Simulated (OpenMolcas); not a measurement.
**SO3 (SMILES O=S(=O)=O) at 6 levels**

Wanted: a comparison of 6 runs (HF/STO-3G, HF/3-21G, HF/6-311+G**, PBE/6-311+G**, revPBE/6-311+G**, CCSD(T)/6-311+G**) of SO3. 

The calculation is run with OpenMolcas 26.06.

**What is known from experiment.**

Sulfur trioxide, SO₃, free molecule

The free SO₃ molecule is planar with D₃h symmetry, its three equivalent S–O bonds having strong multiple-bond character and a length of 1.4198 Å from infrared spectroscopy, a compiled value [8]. Removing one oxygen atom to leave SO₂ takes 342.7 kJ/mol in a reference compilation [7]. A static well depth exceeds the zero-kelvin dissociation energy by roughly 14 kJ/mol, the zero-point energy lost when the bond breaks.

For formation of the gas from the elements, reference works give enthalpies of −94.6 kcal/mol at 298.16 K [1], −94.39 kcal/mol at 298.15 K [2] and −395.4 kJ/mol [3]; these agree to within about 1 kJ/mol. The compiled standard molar entropy of the gas is 256.65 J/(mol K) at 298.15 K [4].

The electrons are firmly held, with a compiled first ionisation energy of 12.82 eV [6]. The oxygen atoms are only weakly basic: the compiled proton affinity is 588.3 kJ/mol [5], well below that of water.

The asymmetric stretch ν₃ is represented by an infrared band at 1396 cm⁻¹, assigned to SO₃ in an SO₂-containing mixed ice irradiated with soft X-rays at 50 K [9]. The same table also lists the band for unirradiated ice at 90 K [9], which makes its assignment to an irradiation product uncertain. It belongs in any case to a molecule in ice, and is a poor reference for the free molecule.

Sources

[1] a printed reference work, on thermodynamic properties and molecular dipole moments tables
[2] a printed reference work, on heats and free energies of formation of compounds
[3] a printed reference work, on standard thermodynamic properties of inorganic and organic substances
[4] a printed reference work, on thermochemical data of inorganic oxides and sulfates
[5] a printed reference work, on gas-phase proton affinities of small molecules
[6] a printed reference work, on ionisation energies of gas-phase atoms and small molecules
[7] a printed reference work, on melting points, boiling points and bond dissociation energies
[8] a printed reference work, on gas-phase molecular structures of inorganic molecules
[9] "The effect of broadband soft X-rays in SO2-containing ices: Implication on the photochemistry of ices towards young stellar objects" (2015, arXiv:1509.00237)

This is context; the session makes no direct comparison.

## (1) The molecule

The species is SO3 (4 atoms), meant as a singlet with charge 0. As SMILES, `O=S(=O)=O`. The coordinates come from a PBE0-D4/def2-TZVP relaxation.

Bond lengths: O1–S2 1.419 Å, S2–O3 1.419 Å, S2–O4 1.419 Å. Angles: O1–S2–O3 120.0°, O1–S2–O4 120.0°, O3–S2–O4 120.0°.

## (2) Energy and forces at HF/STO-3G (run 1)

File run.input:

```
&GATEWAY
 BasLib = $CurrDir
 Coord
 4
 angstrom
 O       -1.121570      -0.684610       0.536720
 S        0.000010      -0.000030      -0.000040
 O        1.308940      -0.327680       0.440460
 O       -0.187380       1.012320      -0.977150
 Basis = STO-3G
 Group = NoSym

&SEWARD

&SCF
 Thresholds = 1e-10 1e-07 1e-07 1e-05
 PrOrbitals = 1 2

&ALASKA
```

The basis set STO-3G is read from a file made from the Basis Set Exchange's data (not shown).

Command:

```sh
$ export MOLCAS_MEM=1860
$ pymolcas run.input > run.log
```

Standard output:

```text
--- Start Module: gateway ---
[...]
--- Stop Module: gateway /rc=_RC_ALL_IS_WELL_ ---
[...]
      Basis functions           24
[...]
--- Start Module: scf ---
[...]
       Convergence after  12 Iterations
[...]
::    Total SCF energy                               -614.2338329562
[...]
      Total spin, S                                     0.0000000000
[...]
      Total electronic charge=   40.000000
      Total            charge=   -0.000000
[...]
      Dipole Moment (debye):
      Origin of the operator (angstrom)=    0.0000   -0.0000   -0.0000
                   X=  8.4589E-05               Y= -1.9114E-04               Z= -2.5871E-04           Total=  3.3260E-04
      Quadrupole Moment (debye*angstrom):
[...]
--- Stop Module: scf /rc=_RC_ALL_IS_WELL_ ---
--- Start Module: alaska ---
[...]
 *              Molecular gradients               *
 **************************************************
  Irreducible representation: a
 ------------------------------------------------------------------------------------------
                              X                       Y                       Z
 ------------------------------------------------------------------------------------------
  O1                1.68356504170617E-01    1.02762003327232E-01   -8.05688158782463E-02
  S2                6.24370692738269E-06    8.83115674720652E-06    1.94452509250848E-05
  O3               -1.96487299981865E-01    4.91840251954434E-02   -6.61199653091433E-02
  O4                2.81245521042939E-02   -1.51954859679403E-01    1.46669335936425E-01
 ------------------------------------------------------------------------------------------
--- Stop Module: alaska /rc=_RC_ALL_IS_WELL_ ---
[...]
```

Run time: 1.7 s. Hardware: 1 thread of Arm Neoverse V2, shared host; peak memory 0.37 GiB.

## (3) Energy and gradient at HF/3-21G (run 2)

File mol.xyz:

```xyz
4

O     -1.121570    -0.684610     0.536720
S      0.000010    -0.000030    -0.000040
O      1.308940    -0.327680     0.440460
O     -0.187380     1.012320    -0.977150
```

File run.inp:

```
* O3S Hartree-Fock

&GATEWAY
  BasLib
  $CurrDir
  Coord
  mol.xyz
  Basis
  3-21G
  Group
  NoSym

&SEWARD

&SCF
  Thresholds
  1e-10 1e-07 1e-07 1e-05
  PrOrbitals
  1 1

&ALASKA
```

The basis set 3-21G is read from a file made from the Basis Set Exchange's data (not shown).

Command:

```sh
$ export MOLCAS_MEM=1860
$ pymolcas run.inp > run.log
```

Standard output:

```text
--- Start Module: gateway ---
[...]
--- Stop Module: gateway /rc=_RC_ALL_IS_WELL_ ---
[...]
      Basis functions           40
[...]
--- Start Module: scf ---
[...]
       Convergence after  12 Iterations
[...]
::    Total SCF energy                               -618.5536344970
[...]
      Total spin, S                                     0.0000000000
[...]
      Total electronic charge=   40.000000
      Total            charge=   -0.000000
[...]
      Dipole Moment (debye):
      Origin of the operator (angstrom)=    0.0000   -0.0000   -0.0000
                   X=  1.1516E-04               Y= -2.5292E-04               Z= -3.4402E-04           Total=  4.4225E-04
      Quadrupole Moment (debye*angstrom):
[...]
--- Stop Module: scf /rc=_RC_ALL_IS_WELL_ ---
--- Start Module: alaska ---
[...]
 *              Molecular gradients               *
 **************************************************
  Irreducible representation: a
 ------------------------------------------------------------------------------------------
                              X                       Y                       Z
 ------------------------------------------------------------------------------------------
  O1                1.28167709359378E-01    7.82341294271998E-02   -6.13328501729651E-02
  S2                8.99949458141162E-06   -2.11015158341882E-06    6.37307205391411E-06
  O3               -1.49585050181742E-01    3.74446396483643E-02   -5.03321145737861E-02
  O4                2.14083413278527E-02   -1.15676658923991E-01    1.11658591674658E-01
 ------------------------------------------------------------------------------------------
--- Stop Module: alaska /rc=_RC_ALL_IS_WELL_ ---
[...]
```

Run time: 1.8 s. Hardware: 1 thread of Arm Neoverse V2, shared host; peak memory 0.37 GiB.

Run 3 isn't shown in full; the table further down has it.

## (4) Energy and forces at PBE/6-311+G(d,p) (run 4)

File calc.inp:

```
&GATEWAY
BasLib
$CurrDir
Coord
4
bohr
O     -2.11946013    -1.29372540     1.01425381
S      0.00001890    -0.00005669    -0.00007559
O      2.47353811    -0.61922546     0.83234877
O     -0.35409688     1.91300755    -1.84654588
Basis
6-311pGss
Group
NoSym
&SEWARD
GridInput
Grid=UltraFine
End of Grid
&SCF
KSDFT
PBE
Thresholds
1e-10 1e-07 1e-07 1e-05
PrOrbitals
1 2
&ALASKA
```

The basis set 6-311+G** is read from a file made from the Basis Set Exchange's data (not shown).

Command:

```sh
$ export MOLCAS_MEM=1860
$ pymolcas calc.inp > calc.log
```

Standard output:

```text
--- Start Module: gateway ---
[...]
--- Stop Module: gateway /rc=_RC_ALL_IS_WELL_ ---
[...]
      Basis functions           96
[...]
--- Start Module: scf ---
[...]
       Convergence after  16 Iterations
[...]
::    Total KS-DFT energy                            -623.4687725202
[...]
      Total spin, S                                     0.0000000000
[...]
      Total electronic charge=   40.000000
      Total            charge=   -0.000000
[...]
      Dipole Moment (debye):
      Origin of the operator (angstrom)=    0.0000   -0.0000   -0.0000
                   X=  8.4818E-05               Y= -1.4065E-04               Z= -1.8962E-04           Total=  2.5086E-04
      Quadrupole Moment (debye*angstrom):
[...]
--- Stop Module: scf /rc=_RC_ALL_IS_WELL_ ---
[...]
--- Start Module: alaska ---
[...]
 *              Molecular gradients               *
 **************************************************
  Irreducible representation: a
 ------------------------------------------------------------------------------------------
                              X                       Y                       Z
 ------------------------------------------------------------------------------------------
  O1                4.53144226049034E-02    2.76617755683386E-02   -2.16804894252931E-02
  S2                7.11966012003110E-06   -1.08330129141052E-05   -4.76213526264370E-06
  O3               -5.28845221715670E-02    1.32393724718911E-02   -1.77899226750071E-02
  O4                7.56297990646493E-03   -4.08903150273403E-02    3.94751742355730E-02
 ------------------------------------------------------------------------------------------
--- Stop Module: alaska /rc=_RC_ALL_IS_WELL_ ---
[...]
```

Wall time 21 s (1 thread of Arm Neoverse V2, shared host); peak memory 0.53 GiB.

Run 5 isn't shown in full; the table further down has it.

## (5) A single-point energy at CCSD(T)/6-311+G(d,p) (Cholesky decomposition) (run 6)

File mol.input:

```
&GATEWAY
  BasLib
  $CurrDir
  BasisSet
  O.6-311pGss....
  O1 -1.121570 -0.684610 0.536720 angstrom
  O3 1.308940 -0.327680 0.440460 angstrom
  O4 -0.187380 1.012320 -0.977150 angstrom
  End of Basis
  BasisSet
  S.6-311pGss....
  S2 0.000010 -0.000030 -0.000040 angstrom
  End of Basis

&SEWARD
  High

&SCF
  Thresholds
  1e-10 1e-07 1e-07 1e-05
  PrOrbitals
  1 1

&CHCC
  Frozen
  8
  Threshold
  1e-08
  MaxIterations
  80

&CHT3
  Frozen
  8
```

The basis set 6-311+G** is read from a file made from the Basis Set Exchange's data (not shown).

Command:

```sh
$ export MOLCAS_MEM=1860
$ pymolcas mol.input > mol.log
```

Standard output:

```text
--- Start Module: gateway ---
[...]
--- Stop Module: gateway /rc=_RC_ALL_IS_WELL_ ---
[...]
      Basis functions           96
[...]
       Convergence after  13 Iterations
[...]
::    Total SCF energy                               -622.0575701367
[...]
      Total spin, S                                     0.0000000000
[...]
      Total electronic charge=   40.000000
      Total            charge=   -0.000000
[...]
      Dipole Moment (debye):
      Origin of the operator (angstrom)=    0.0000   -0.0000   -0.0000
                   X=  1.2083E-04               Y= -2.3577E-04               Z= -3.0935E-04           Total=  4.0729E-04
      Quadrupole Moment (debye*angstrom):
[...]
--- Start Module: chcc ---
[...]
--- Stop Module: chcc /rc=_RC_ALL_IS_WELL_ ---
[...]
--- Start Module: cht3 ---
[...]
--- Stop Module: cht3 /rc=_RC_ALL_IS_WELL_ ---
[...]
```

Wall time 2.2 min (1 thread of Arm Neoverse V2, shared host); peak memory 0.15 GiB.

## (6) All runs side by side

| run | level | integration grid | integral approximation | energy (Eh) | dipole moment (D) of the reference | HOMO energy (eV) | LUMO energy (eV) | wall time |
| --- | --- | --- | --- | --- | --- | --- | --- | --- |
| 1 | HF/STO-3G | – | none | -614.233833 | 0.00 | -9.57 | 4.20 | 1.7 s |
| 2 | HF/3-21G | – | none | -618.553634 | 0.00 | -14.79 | 0.37 | 1.8 s |
| 3 | HF/6-311+G** | – | none | -622.057570 | 0.00 | -14.70 | 0.56 | 9.3 s |
| 4 | PBE/6-311+G** | UltraFine | none | -623.468773 | 0.00 | -8.30 | -3.62 | 21 s |
| 5 | revPBE/6-311+G** | UltraFine | none | -623.717422 | 0.00 | -8.23 | -3.52 | 23 s |
| 6 | CCSD(T)/6-311+G** (Cholesky decomposition) | – | CD high | -622.827754 | 0.00 | -14.70 | 0.56 | 2.2 min |

## (7) Outcome

| quantity | value |
| --- | --- |
| run 6: total energy | -622.82775 Eh |
| run 6: dipole moment (mean-field density) | 0.00 D |
| run 6: HOMO energy (Hartree–Fock orbitals) | -14.70 eV |
| run 6: LUMO energy (Hartree–Fock orbitals) | 0.56 eV |
| run 6: HOMO–LUMO gap (Hartree–Fock orbitals) | 15.26 eV |
| run 6: correlation energy (8 core orbitals frozen) | -770.2 mEh |
| run 6: (T) correction | -32.98 mEh |

Over runs 1, 2, 3, 4, 5 the HOMO–LUMO gap runs from 4.69 eV (PBE/6-311+G**) to 15.26 eV (HF/6-311+G**). Exact exchange widens orbital gaps. Totals of different functionals can't be ranked against each other. In run 1 the basis is minimal, so the values are rough. All runs together took 3.1 min, the longest 2.2 min.
